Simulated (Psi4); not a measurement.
# HBr (hydrogen bromide) at CCSD(T)/cc-pVDZ (sweep point 5)

Aim: the vertical ionisation energy of HBr (hydrogen bromide) at CCSD(T)/cc-pVDZ (sweep point 5), from 2 runs. 

The results are computed with Psi4 1.11.

**Experimental background.**

Compiled equilibrium bond lengths of gaseous HBr are 0.1414 nm from spectroscopy [12] and 1.4145 Å from microwave spectroscopy [14]; a bond length of 1.41 Å is also tabulated [13]. Rotational constants were obtained from infrared line positions of the gas in an absorption cell, with a grating spectrometer that fully separated the lines of the two bromine isotopes [8]. For H⁷⁹Br, B₀ is 8.3516 ± 0.0001 cm⁻¹ and B₁ is 8.1190 ± 0.0001 cm⁻¹; for H⁸¹Br they are 8.3490 ± 0.0002 and 8.1165 ± 0.0002 cm⁻¹ [8]. The derived equilibrium constant of H⁷⁹Br, Bₑ = 8.4678 ± 0.0001 cm⁻¹ [8], is the one that corresponds to a calculated minimum-energy geometry. A compiled B of 8.46 cm⁻¹ [7] lies close to this equilibrium constant and well above B₀. The same infrared study places the fundamental of H⁷⁹Br at 2558.939 ± 0.001 cm⁻¹, and the first overtone at 5027.378 cm⁻¹ for H⁷⁹Br and 5026.636 cm⁻¹ for H⁸¹Br [8]. It also quotes a third overtone of H⁷⁹Br at 9694.495 cm⁻¹ from earlier photographic work [8]. Anharmonic analysis of the band centres gives a harmonic frequency ωₑ of 2649.855 cm⁻¹ for H⁷⁹Br [8]. Anharmonicity thus lowers the fundamental by about 91 cm⁻¹, and a harmonic calculation belongs beside ωₑ. Of the compiled stretching frequencies, 2558 cm⁻¹ for the vapour [18] matches the fundamental and 2650 cm⁻¹ [12] the harmonic value.

The compiled dissociation energies are 87.5 kcal/mol at 298 K [1], 87 kcal/mol [3] and 362 kJ/mol [2], which agree to within about 4 kJ/mol. A static well depth computed without spin-orbit coupling lies higher than the dissociation energy at absolute zero for two reasons: the zero-point energy of the molecule takes away about 16 kJ/mol, and the spin-orbit stabilisation of the free bromine atom about 15 kJ/mol more. At 298 K, thermal enthalpy restores about 4 kJ/mol. The enthalpy of formation of the gas from the elements is compiled as −36.2 kJ/mol [4, 5] and as −8.66 kcal/mol [6], the same value in different units; at 298 K the reference state of bromine is the liquid, so a calculation that starts from gaseous Br₂ must also include its vaporisation. The permanent dipole moment is compiled as 2.74 × 10⁻³⁰ C m [9], 0.82 D [10] and 0.827 D [11], which agree to about one per cent. Mean polarisability volumes are 3.49 Å³ from molar refraction [16], 3.58 × 10⁻²⁴ cm³ in an older compilation [15] and 3.61 × 10⁻²⁴ cm³ [17]; 1 Å³ equals 10⁻²⁴ cm³, so these values span 0.12 Å³. For the deuterated molecule DBr, the magnitude of the ⁷⁹Br nuclear quadrupole coupling is compiled as 533 MHz [19]. Comparison with a computed electric field gradient also requires the quadrupole moment of the ⁷⁹Br nucleus.

Sources

[1] a printed reference work, on bond dissociation energies of gaseous molecules
[2] a printed reference work, on chemical bonds, bond energies and intermolecular forces
[3] a printed reference work, on electronegativity, bond polarity and oxidation numbers
[4] a printed reference work, on thermochemical and physical properties of inorganic compounds
[5] a printed reference work, on standard thermodynamic data of elements and compounds
[6] a printed reference work, on heats and free energies of formation of compounds
[7] a printed reference work, on rotational energy levels and spectroscopy of linear molecules
[8] "Infrared Spectrum of Hydrobromic Aid" (1960, doi:10.6028/jres.064A.039)
[9] a printed reference work, on preparation and properties of halogens and hydrogen halides
[10] a printed reference work, on bond lengths and dipole moments of small molecules
[11] a printed reference work, on permittivity and dipole moments of gases
[12] a printed reference work, on molecular spectroscopy data for small molecules
[13] a printed reference work, on bond energies and bond lengths of simple molecules
[14] a printed reference work, on bond lengths and angles of gas-phase inorganic molecules
[15] a printed reference work, on heats of formation and intermolecular forces of molecules
[16] a printed reference work, on dipole moments and polarizabilities of small molecules
[17] a printed reference work, on molecular dipole moments, polarizabilities and electron affinities
[18] a printed reference work, on XH stretching frequencies of simple hydrides
[19] a printed reference work, on nuclear quadrupole coupling in diatomic halides

The runs below aren't set against these values.

### 1 The molecule

HBr: 2 atoms, total charge 0, spin state singlet. SMILES: `Br`. The shape is that of a PBE0-D4/def2-TZVP optimisation.

Bond lengths: Br1–H2 1.420 Å.

### 2 A single-point energy at CCSD(T)/cc-pVDZ (sweep point 5)

The input, brh.inp:

```
memory 1.6 GB

molecule {
  0 1
  Br    -0.603220     0.217960    -0.305050
  H      0.603220    -0.217960     0.305050
  symmetry c1
}

set basis cc-pVDZ
set puream true
set scf_type pk
set num_frozen_docc 9

energy('ccsd(t)')
print_variables()
```

The run is started by

```console
$ psi4 -i brh.inp -o brh.out -n 1
```

brh.out:

```text
[...]
  Running in c1 symmetry.
[...]
  Nuclear repulsion =   13.038750007487819
[...]
  Multiplicity = 1
[...]
  Nalpha       = 18
  Nbeta        = 18
[...]
    Number of basis functions: 32
[...]
   @RHF iter   1: -2572.86199713189671   -1.64033e+00   1.58024e-02 ADIIS/DIIS
[...]
   @RHF iter   9: -2572.97020723653668   -2.72848e-12   3.66710e-09 DIIS
[...]
    Orbital Energies [Eh]
    ---------------------
    Doubly Occupied:
       1A   -490.084800     2A    -65.220378     3A    -58.577399
       4A    -58.576077     5A    -58.576077     6A     -9.867476
       7A     -7.480640     8A     -7.471801     9A     -7.471801
      10A     -3.217766    11A     -3.212938    12A     -3.212938
      13A     -3.202947    14A     -3.202947    15A     -1.030766
      16A     -0.578088    17A     -0.429754    18A     -0.429754
[...]
  @RHF Final Energy: -2572.97020723653668
   => Energetics <=
    Nuclear Repulsion Energy =             13.0387500074878186
    One-Electron Energy =               -3608.3292246613882526
    Two-Electron Energy =                1022.3202674173636524
    Total Energy =                      -2572.9702072365366803
[...]
 Multipole Moments:
 ------------------------------------------------------------------------------------
     Multipole            Electronic (a.u.)      Nuclear  (a.u.)        Total (a.u.)
 ------------------------------------------------------------------------------------
 L = 1.  Multiply by 2.5417464519 to convert [e a0] to [Debye]
 Dipole X            :         -0.0000000            0.0000000           -0.0000000
 Dipole Y            :         -0.0000000           -0.0000000           -0.0000000
 Dipole Z            :         -1.0223886            1.4657917            0.4434031
 Magnitude           :                                                    0.4434031
[...]
      * MP2 total energy                      = -2573.109273426602158
[...]
      * CCSD total energy                     = -2573.123073665610264
[...]
      * CCSD(T) total energy                  = -2573.125468945137072
[...]
```

It took 9.9 s on 1 thread of Intel Xeon at 2.70GHz, shared host; peak memory 0.38 GiB.

### 3 The doublet cation at the same level

The input, job.in:

```
memory 1.6 GB

molecule molecule1 {
  1 2
  Br    -0.603220     0.217960    -0.305050
  H      0.603220    -0.217960     0.305050
  symmetry c1
}

set reference uhf
set puream true
set scf_type pk
set num_frozen_docc 9
set maxiter 100

E, wfn = energy("ccsd(t)/cc-pVDZ", return_wfn=True)
```

The run is started by

```console
$ psi4 -n 1 job.in job.out
```

job.out:

```text
[...]
  Running in c1 symmetry.
[...]
  Nuclear repulsion =   13.038750007487819
[...]
  Multiplicity = 2
[...]
  Nalpha       = 18
  Nbeta        = 17
[...]
    Number of basis functions: 32
[...]
   @UHF iter   1: -2572.52991974331462   -1.30825e+00   1.17555e-02 ADIIS/DIIS
[...]
   @UHF iter  11: -2572.57629144965722   -2.72848e-12   9.75637e-09 DIIS
[...]
   @S^2 Observed:                7.575611910E-01
[...]
    Orbital Energies [Eh]
    ---------------------
    Alpha Occupied:
       1A   -490.489061     2A    -65.622238     3A    -58.984345
       4A    -58.977569     5A    -58.976171     6A    -10.272030
       7A     -7.894260     8A     -7.876661     9A     -7.867691
      10A     -3.623837    11A     -3.621708    12A     -3.611620
      13A     -3.602635    14A     -3.601681    15A     -1.434370
      16A     -0.925212    17A     -0.856445    18A     -0.787895
    Alpha Virtual:
      19A     -0.152753    20A      0.160059    21A      0.327386
      22A      0.356999    23A      0.359617    24A      0.369267
      25A      0.377810    26A      0.380006    27A      0.400342
[...]
  @UHF Final Energy: -2572.57629144965722
   => Energetics <=
    Nuclear Repulsion Energy =             13.0387500074878186
    One-Electron Energy =               -3594.2906647150916797
    Two-Electron Energy =                1008.6756232579461994
    Total Energy =                      -2572.5762914496572193
  UHF NO Occupations:
  HONO-2 :   16  A 1.9995789
  HONO-1 :   17  A 1.9967114
[...]
 Multipole Moments:
 ------------------------------------------------------------------------------------
     Multipole            Electronic (a.u.)      Nuclear  (a.u.)        Total (a.u.)
 ------------------------------------------------------------------------------------
 L = 1.  Multiply by 2.5417464519 to convert [e a0] to [Debye]
 Dipole X            :         -0.0000000            0.0000000           -0.0000000
 Dipole Y            :         -0.0000000           -0.0000000           -0.0000000
 Dipole Z            :         -0.7881904            1.4657917            0.6776013
 Magnitude           :                                                    0.6776013
[...]
      * MP2 total energy                      = -2572.688353313665630
[...]
      * CCSD total energy                     = -2572.705656351226935
[...]
      * CCSD(T) total energy                     = -2572.707767858961688
[...]
```

Run time: 15 s. Hardware: 1 thread of Intel Xeon at 2.70GHz, shared host; peak memory 0.38 GiB.

### 4 Outcome

At CCSD(T)/cc-pVDZ (sweep point 5), 9 core orbitals frozen:

```
                                                                  quantity           value
                                                 singlet HBr: total energy  -2573.12547 Eh
                          singlet HBr: HOMO energy (Hartree–Fock orbitals)       -11.69 eV
                          singlet HBr: LUMO energy (Hartree–Fock orbitals)         3.51 eV
                        singlet HBr: HOMO–LUMO gap (Hartree–Fock orbitals)        15.20 eV
                  singlet HBr: correlation energy (9 core orbitals frozen)      -155.3 mEh
                                               singlet HBr: (T) correction       -2.40 mEh
                                                singlet HBr: T1 diagnostic           0.004
                                              doublet cation: total energy  -2572.70777 Eh
doublet cation: HOMO energy (Hartree–Fock orbitals) (highest over α and β)       -20.75 eV
 doublet cation: LUMO energy (Hartree–Fock orbitals) (lowest over α and β)        -9.83 eV
               doublet cation: correlation energy (9 core orbitals frozen)      -131.5 mEh
                                            doublet cation: (T) correction       -2.11 mEh
                         doublet cation: ⟨S²⟩ of the reference determinant           0.758
                                             doublet cation: T1 diagnostic           0.007
                        vertical ionisation energy (to the doublet cation)       11.366 eV
```

In words: The vertical ionisation energy comes to 11.37 eV (1097 kJ/mol). The triples (singlet HBr) make up 1.5 % of the correlation energy. The triples (doublet cation) make up 1.6 % of the correlation energy.
